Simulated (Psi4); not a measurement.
# HF/cc-pVQZ-F12 (density fitting, sweep point 3) run of CH3F (fluoromethane)

What is the vertical ionisation energy of CH3F (fluoromethane) at HF/cc-pVQZ-F12 (density fitting, sweep point 3)? 

The calculation is run with Psi4 1.11.

**What is known from experiment.**

The species is fluoromethane, a symmetric top of C₃ᵥ symmetry, and most of the values are compiled ones from reference works. The compiled geometry has a C–F bond of 1.383 Å, a C–H bond of 1.100 Å and an H–C–H angle of 110.6° [6]; a rounded C–F length of 139 pm is also tabulated [10]. Hard X-ray diffraction on the fluid near and above its critical point gave a C–F distance of 1.416 ± 0.008 Å, independent of density [9]. This distance, called an equilibrium one in the source, comes from a Debye-equation fit with a separate displacement parameter [9]. It exceeds the compiled 1.383 Å by 0.033 Å, about four times its stated uncertainty, and is unusually long for this molecule, so it is a poor reference for the free-molecule geometry. The rotational constant B, perpendicular to the symmetry axis, is 25536.12 MHz [8]. An older microwave value of 0.851204 cm⁻¹ [7] is about 0.07% lower on conversion; the former is preferred because it matches the well-established ground-state constant.

The C–F stretch ν₃ of the isolated monomer lies at 1048.6 cm⁻¹ in the infrared [13]. An older compiled value puts the CH₃ deformation ν₂ at 1468 cm⁻¹ [14], but this figure is closer to the degenerate deformation ν₅, which lies slightly above ν₂, so the assignment is doubtful. The electric dipole moment is given as 6.19 × 10⁻³⁰ C m [1], 1.85 D [2] and 1.858 D [3], which agree to within 0.01 D. The mean static polarisability, from the dielectric constant, is 3.30 × 10⁻⁴⁰ C² m² J⁻¹ [1].

Photoelectron spectroscopy gives an adiabatic ionisation energy of 12.54 eV and a vertical one of 13.05 eV for the 2e orbital [4]; another compilation has 12.47 eV for the first ionisation energy [5]. The vertical value is the one to set beside a calculation at the fixed geometry of the neutral molecule. Core-level binding energies from X-ray photoelectron spectroscopy are 293.6 ± 0.2 eV for C 1s and 692.4 ± 0.2 eV for F 1s [11]. The proton affinity is 598.9 kJ/mol [12], and the C–F bond strength, for dissociation into CH₃ and F, is 460 kJ/mol [10]. Relative to a static calculation, anharmonicity lowers the C–F stretch by roughly 20–30 cm⁻¹, zero-point energy lowers the bond strength by roughly 25 kJ/mol, and the dielectric polarisability includes a positive vibrational part beyond the electronic one.

The compiled ¹H NMR shifts of the methyl protons are 4.26 ppm [18], 4.3 ppm [17] and 4.5 ppm [16], and the geminal ²J(H–H) coupling is −9.6 Hz [15]; these are suited only to coarse comparison.

Sources

[1] a printed reference work, on molecular polarisabilities and hyperpolarisabilities of small molecules
[2] a printed reference work, on gas-phase electric dipole moments of small molecules
[3] a printed reference work, on permittivity and dipole moments of gases
[4] a printed reference work, on ionization energies of small gas-phase molecules
[5] a printed reference work, on gas-phase proton affinities and ionisation energies
[6] a printed reference work, on calculated and experimental geometries of small molecules
[7] a printed reference work, on microwave rotational spectroscopy of symmetric top molecules
[8] a printed reference work, on rotational energy levels of symmetric rotor molecules
[9] "The structure of fluid trifluoromethane and methylfluoride" (2000, arXiv:cond-mat/0006157)
[10] a printed reference work, on naming, properties and preparation of alkyl halides
[11] a printed reference work, on core-level binding energies of small gas molecules
[12] a printed reference work, on gas-phase proton affinities of small molecules
[13] a printed reference work, on infrared predissociation spectroscopy of size-selected molecular clusters
[14] a printed reference work, on photoelectron spectra of fluoromethanes and halogenated ethane
[15] a printed reference work, on geminal proton coupling constants in NMR spectroscopy
[16] a printed reference work, on proton NMR chemical shifts of organic groups
[17] a printed reference work, on proton NMR shifts, units and azeotrope tables
[18] a printed reference work, on proton NMR chemical shifts and substituent effects

This is context; the session makes no direct comparison.

## (1) The system as given

The species is CH3F (5 atoms), meant as a singlet with charge 0. As SMILES, `CF`. Geometry: relaxed at PBE0-D4/def2-TZVP.

Bond lengths: C1–F2 1.376 Å, C1–H3 1.092 Å, C1–H4 1.092 Å, C1–H5 1.092 Å. Angles: F2–C1–H3 109.1°, F2–C1–H4 109.1°, F2–C1–H5 109.1°, H3–C1–H4 109.9°, H3–C1–H5 109.9°, H4–C1–H5 109.9°.

## (2) The energy at HF/cc-pVQZ-F12 (density fitting, sweep point 3)

job.inp reads:

```
memory 1600 MB

molecule system {
  0 1
  C     -0.050700     0.032900     0.007800
  F      1.094100    -0.710500    -0.168600
  H     -0.918700    -0.626900    -0.058000
  H     -0.104800     0.796000    -0.772000
  H     -0.019800     0.508500     0.990700
  symmetry c1
}

set reference rhf
set puream true
set scf_type df

energy('scf/cc-pVQZ-F12')
print_variables()
```

Started as:

```sh
$ psi4 job.inp job.out -n 1
```

job.out:

```text
[...]
  Running in c1 symmetry.
[...]
  Nuclear repulsion =   37.451250055602642
[...]
  Multiplicity = 1
[...]
  Nalpha       = 9
  Nbeta        = 9
[...]
    Number of basis functions: 276
[...]
   @DF-RHF iter   1:  -139.07214951083714   -6.12189e-01   9.90165e-04 DIIS/ADIIS
[...]
   @DF-RHF iter   7:  -139.10938045890470   -1.20608e-07   1.89774e-07 DIIS
[...]
    Orbital Energies [Eh]
    ---------------------
    Doubly Occupied:
       1A    -26.275314     2A    -11.305475     3A     -1.589080
       4A     -0.953895     5A     -0.697278     6A     -0.697264
       7A     -0.677060     8A     -0.529737     9A     -0.529712
[...]
  @DF-RHF Final Energy:  -139.10938045890470
   => Energetics <=
    Nuclear Repulsion Energy =             37.4512500556026424
    One-Electron Energy =                -266.6115841564454172
    Two-Electron Energy =                  90.0509536419380510
    Total Energy =                       -139.1093804589046954
[...]
 Multipole Moments:
 ------------------------------------------------------------------------------------
     Multipole            Electronic (a.u.)      Nuclear  (a.u.)        Total (a.u.)
 ------------------------------------------------------------------------------------
 L = 1.  Multiply by 2.5417464519 to convert [e a0] to [Debye]
 Dipole X            :          2.4042823           -3.0609235           -0.6566412
 Dipole Y            :         -1.5614527            1.9878344            0.4263817
 Dipole Z            :         -0.3704515            0.4716312            0.1011797
 Magnitude           :                                                    0.7894405
[...]
```

It took 3.6 s on 1 thread of Intel Xeon 6975P-C (Granite Rapids), shared host; peak memory 0.65 GiB.

## (3) The doublet cation at the same level

job.in reads:

```
memory 1600 mb

molecule mol {
  1 2
  C     -0.050700     0.032900     0.007800
  F      1.094100    -0.710500    -0.168600
  H     -0.918700    -0.626900    -0.058000
  H     -0.104800     0.796000    -0.772000
  H     -0.019800     0.508500     0.990700
  symmetry c1
}

set basis cc-pVQZ-F12
set reference uhf
set puream true
set scf_type df
set maxiter 150

energy("scf")
```

Started as:

```sh
$ psi4 -i job.in -o job.out -n 1
```

job.out:

```text
[...]
  Running in c1 symmetry.
[...]
  Nuclear repulsion =   37.451250055602642
[...]
  Multiplicity = 2
[...]
  Nalpha       = 9
  Nbeta        = 8
[...]
    Number of basis functions: 276
[...]
   @DF-UHF iter   1:  -138.57866551900597   -1.18705e-01   9.88093e-04 ADIIS/DIIS
[...]
   @DF-UHF iter  14:  -138.65487398653414   -7.44631e-07   7.24951e-07 DIIS
[...]
   @S^2 Observed:                7.623174433E-01
[...]
    Orbital Energies [Eh]
    ---------------------
    Alpha Occupied:
       1A    -26.850589     2A    -11.618717     3A     -2.139335
       4A     -1.338162     5A     -1.275634     6A     -1.178041
       7A     -1.107958     8A     -0.894237     9A     -0.869248
    Alpha Virtual:
      10A     -0.121186    11A     -0.105112    12A     -0.085005
      13A     -0.082956    14A     -0.027884    15A     -0.017900
      16A     -0.014716    17A     -0.007201    18A     -0.005986
      19A     -0.003172    20A      0.041177    21A      0.066641
      22A      0.068271    23A      0.106107    24A      0.160191
      25A      0.177787    26A      0.183177    27A      0.183332
[...]
  @DF-UHF Final Energy:  -138.65487398653414
   => Energetics <=
    Nuclear Repulsion Energy =             37.4512500556026424
    One-Electron Energy =                -259.2794480588587476
    Two-Electron Energy =                  83.1733240167219634
    Total Energy =                       -138.6548739865341417
  UHF NO Occupations:
  HONO-2 :    7  A 1.9985560
  HONO-1 :    8  A 1.9963581
[...]
 Multipole Moments:
 ------------------------------------------------------------------------------------
     Multipole            Electronic (a.u.)      Nuclear  (a.u.)        Total (a.u.)
 ------------------------------------------------------------------------------------
 L = 1.  Multiply by 2.5417464519 to convert [e a0] to [Debye]
 Dipole X            :          2.4083910           -3.0609235           -0.6525325
 Dipole Y            :         -1.4957582            1.9878344            0.4920762
 Dipole Z            :         -0.3901710            0.4716312            0.0814602
 Magnitude           :                                                    0.8213242
[...]
```

Wall time 5.4 s (1 thread of Intel Xeon 6975P-C (Granite Rapids), shared host); peak memory 0.66 GiB.

## (4) Outcome

Level: HF/cc-pVQZ-F12 (density fitting, sweep point 3).

| quantity | value |
| --- | --- |
| singlet CH3F: total energy | -139.10938 Eh |
| singlet CH3F: dipole moment | 2.01 D |
| singlet CH3F: HOMO energy | -14.41 eV |
| singlet CH3F: LUMO energy | 1.21 eV |
| singlet CH3F: HOMO–LUMO gap | 15.63 eV |
| doublet cation: total energy | -138.65487 Eh |
| doublet cation: HOMO energy (highest over α and β) | -23.35 eV |
| doublet cation: LUMO energy (lowest over α and β) | -9.67 eV |
| doublet cation: ⟨S²⟩ | 0.762 |
| vertical ionisation energy (to the doublet cation) | 12.368 eV |

**Reading.** Removing an electron at fixed nuclei costs 12.37 eV (1193 kJ/mol). The negative HOMO energy of the first species, 14.41 eV, lies 2.05 eV above that difference.
